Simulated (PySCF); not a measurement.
**S2 (sulfur dimer) at UPBE/cc-pVTZ**

What is the vertical ionisation energy of S2 (sulfur dimer) at UPBE/cc-pVTZ? Input form: a Python script.

Program for the calculation: PySCF 2.14.0.

10 further runs of the same task are left out: 1 that didn't finish, 9 set aside as unsound or not needed. Runs told in other sessions of the task aren't counted.

**What is known from experiment.**

Reference works put the equilibrium bond length of gaseous S₂ at 1.889 Å [7] and, rounded, 1.89 Å [8]. The harmonic stretching constant is 725.68 cm⁻¹ for ³²S₂ [7], with 725.6 cm⁻¹ also tabulated [8]; both are harmonic constants, not observed fundamentals. For dissociation into two sulfur atoms, compilations give 102.6 kcal/mol at 298 K [4], a figure that recurs as the S–S bond energy [5], and a D₀ of 4.38 eV [6]. D₀ is counted from the lowest vibrational level to ground-state atoms. A well depth calculated without spin-orbit coupling should therefore exceed it by about 0.09 eV, half from zero-point energy and half from the spin-orbit splitting of the atoms. The compiled enthalpy of formation of the gas is 30.80 ± 0.2 kcal/mol at 0 K [1] and 31.02 kcal/mol at 298.15 K, the latter relative to rhombic sulfur [2]; a third table has 129.03 kJ/mol [3], which falls between them. These enthalpies involve the solid element as well as the molecule, so the dissociation energy is the more direct comparison for a molecular calculation.

The first ionisation energy is compiled as 9.36 eV [9] and 9.4 eV [8], while a photoelectron value of 9.38 eV is quoted from earlier work [10]. The compiled electron affinity is 1.66 eV [11]. Double ionisation was measured by electron-ion coincidence spectroscopy on an effusive vapour from heated HgS, with ion selection used to exclude mercury contamination [10]. Spectra taken at photon energies of 40.81 and 90 eV were very similar and place vertical double ionisation at 27.3 ± 0.8 eV, leading to the ¹Σg⁺ state formed by removing the two outermost πg electrons [10]. By comparison with calculations, the next two dication states were assigned as 1 ³Σu⁺, a weak shoulder with an energy of 28.8 ± 0.8 eV, and 1 ³Δu, a stronger peak near 30.0 ± 0.8 eV [10]. In the charge-separated channel, which yields S⁺ + S⁺, the most prominent feature lies at 30.9 ± 0.8 eV and was identified as 1 ³Πg [10]. The error ranges of neighbouring dication states overlap.

Sources

[1] a printed reference work, on enthalpies of formation of small gas molecules
[2] a printed reference work, on heats and free energies of formation of compounds
[3] a printed reference work, on thermochemical and exergy tables of inorganic chemicals
[4] a printed reference work, on bond dissociation energies of gaseous molecules
[5] a printed reference work, on lone pairs, electronegativity and diatomic bond energies
[6] a printed reference work, on spectroscopic constants of diatomic molecules
[7] a printed reference work, on spectroscopic constants of diatomic molecules
[8] a printed reference work, on atomic polarizabilities and spectroscopic constants of diatomic molecules
[9] a printed reference work, on ionic radii, ionisation potentials and electron affinities
[10] "An experimental and theoretical characterization of the electronic structure of doubly ionised disulfur" (2022, doi:10.1038/s41598-022-16327-8)
[11] a printed reference work, on molecular dipole moments, polarizabilities and electron affinities

The runs below aren't set against these values.

**1. The structure to begin with**

The species is S2 (2 atoms), meant as a triplet with charge 0. As SMILES, `S=S`. Geometry: the measured bond length.

Bond lengths: S1–S2 1.889 Å.

**2. A single-point energy at UPBE/cc-pVTZ**

Contents of job.py:

```python
# sulfur dimer
from pyscf import gto, dft

mol = gto.M(
    atom='''
S    0.000000   0.000000   0.000000
S    0.000000   0.000000   1.889200
''',
    max_memory=1860,
    charge=0,
    basis='cc-pvtz',
    spin=2,
    verbose=4,
)

mf = dft.UKS(mol)
mf.xc = 'pbe'
mf.grids.level = 5
mf.conv_tol = 1e-10
mf.kernel()
if not mf.converged:
    mf = mf.newton().run(mf.mo_coeff, mf.mo_occ)

e_final = mf.e_tot
print(f'total energy: {e_final:.8f} hartree')
```

Run with:

```
$ OMP_NUM_THREADS=1 python job.py
```

Output:

```text
PySCF version 2.14.0

[INPUT] num. atoms = 2
[INPUT] num. electrons = 32
[INPUT] charge = 0
[INPUT] spin (= nelec alpha-beta = 2S) = 2
[INPUT] symmetry False subgroup None
[INPUT] Mole.unit = angstrom
[INPUT] Symbol           X                Y                Z      unit          X                Y                Z       unit  Magmom
[INPUT]  1 S      0.000000000000   0.000000000000   0.000000000000 AA    0.000000000000   0.000000000000   0.000000000000 Bohr   0.0
[INPUT]  2 S      0.000000000000   0.000000000000   1.889200000000 AA    0.000000000000   0.000000000000   3.570070594528 Bohr   0.0

nuclear repulsion = 71.7072655068389
number of shells = 18
number of NR pGTOs = 118
number of NR cGTOs = 68
basis = cc-pvtz
ecp = {}

[... 37 lines left out ...]
WARN: HOMO -0.208401498315344 >= LUMO -0.208401498315348
[... 34 lines left out ...]
converged SCF energy = -796.067571911199  <S^2> = 2.0044432  2S+1 = 3.0029607
total energy: -796.06757191 hartree
```

It took 12 s on 1 thread of Arm Neoverse V1, shared host; peak memory 0.32 GiB.

**3. The doublet cation, same level**

Contents of input.py:

```python
from pyscf import gto, dft

system = gto.M(
    atom='''
S      0.000000     0.000000     0.000000
S      0.000000     0.000000     3.570071
''',
    max_memory=1860,
    basis='cc-pvtz',
    verbose=4,
    charge=1,
    unit='bohr',
    spin=1,
)

mf = dft.UKS(system, xc='pbe')
mf.conv_tol = 1e-10
mf.grids.level = 5
mf.kernel()
if not mf.converged:
    mf = mf.newton().run(mf.mo_coeff, mf.mo_occ)

e_tot = mf.e_tot
print('E = %.10f Eh' % e_tot)
```

Run with:

```
$ OMP_NUM_THREADS=1 python input.py
```

Output:

```text
PySCF version 2.14.0

[INPUT] num. atoms = 2
[INPUT] num. electrons = 31
[INPUT] charge = 1
[INPUT] spin (= nelec alpha-beta = 2S) = 1
[INPUT] symmetry False subgroup None
[INPUT] Mole.unit = bohr
[INPUT] Symbol           X                Y                Z      unit          X                Y                Z       unit  Magmom
[INPUT]  1 S      0.000000000000   0.000000000000   0.000000000000 AA    0.000000000000   0.000000000000   0.000000000000 Bohr   0.0
[INPUT]  2 S      0.000000000000   0.000000000000   1.889200214566 AA    0.000000000000   0.000000000000   3.570071000000 Bohr   0.0

nuclear repulsion = 71.7072573626687
number of shells = 18
number of NR pGTOs = 118
number of NR cGTOs = 68
basis = cc-pvtz
ecp = {}

[... 35 lines left out ...]
[... the frontier-level lines of each cycle are left out ...]
[... 48 lines left out ...]
converged SCF energy = -795.720158803395  <S^2> = 0.75267167  2S+1 = 2.0026699
E = -795.7201588034 Eh
```

It took 17 s on 1 thread of Arm Neoverse V1, shared host; peak memory 0.32 GiB.

**4. What came out**

Level: UPBE/cc-pVTZ.

| quantity | value |
| --- | --- |
| triplet S2: total energy | -796.06757 Eh |
| triplet S2: dipole moment | 0.00 D |
| triplet S2: HOMO energy (highest over α and β) | -5.76 eV |
| triplet S2: LUMO energy (lowest over α and β) | -4.45 eV |
| triplet S2: ⟨S²⟩ | 2.004 |
| doublet cation: total energy | -795.72016 Eh |
| doublet cation: HOMO energy (highest over α and β) | -13.26 eV |
| doublet cation: LUMO energy (lowest over α and β) | -13.19 eV |
| doublet cation: ⟨S²⟩ | 0.753 |
| vertical ionisation energy (to the doublet cation) | 9.454 eV |

**Reading.** Removing an electron at fixed nuclei costs 9.45 eV (218 kcal/mol).
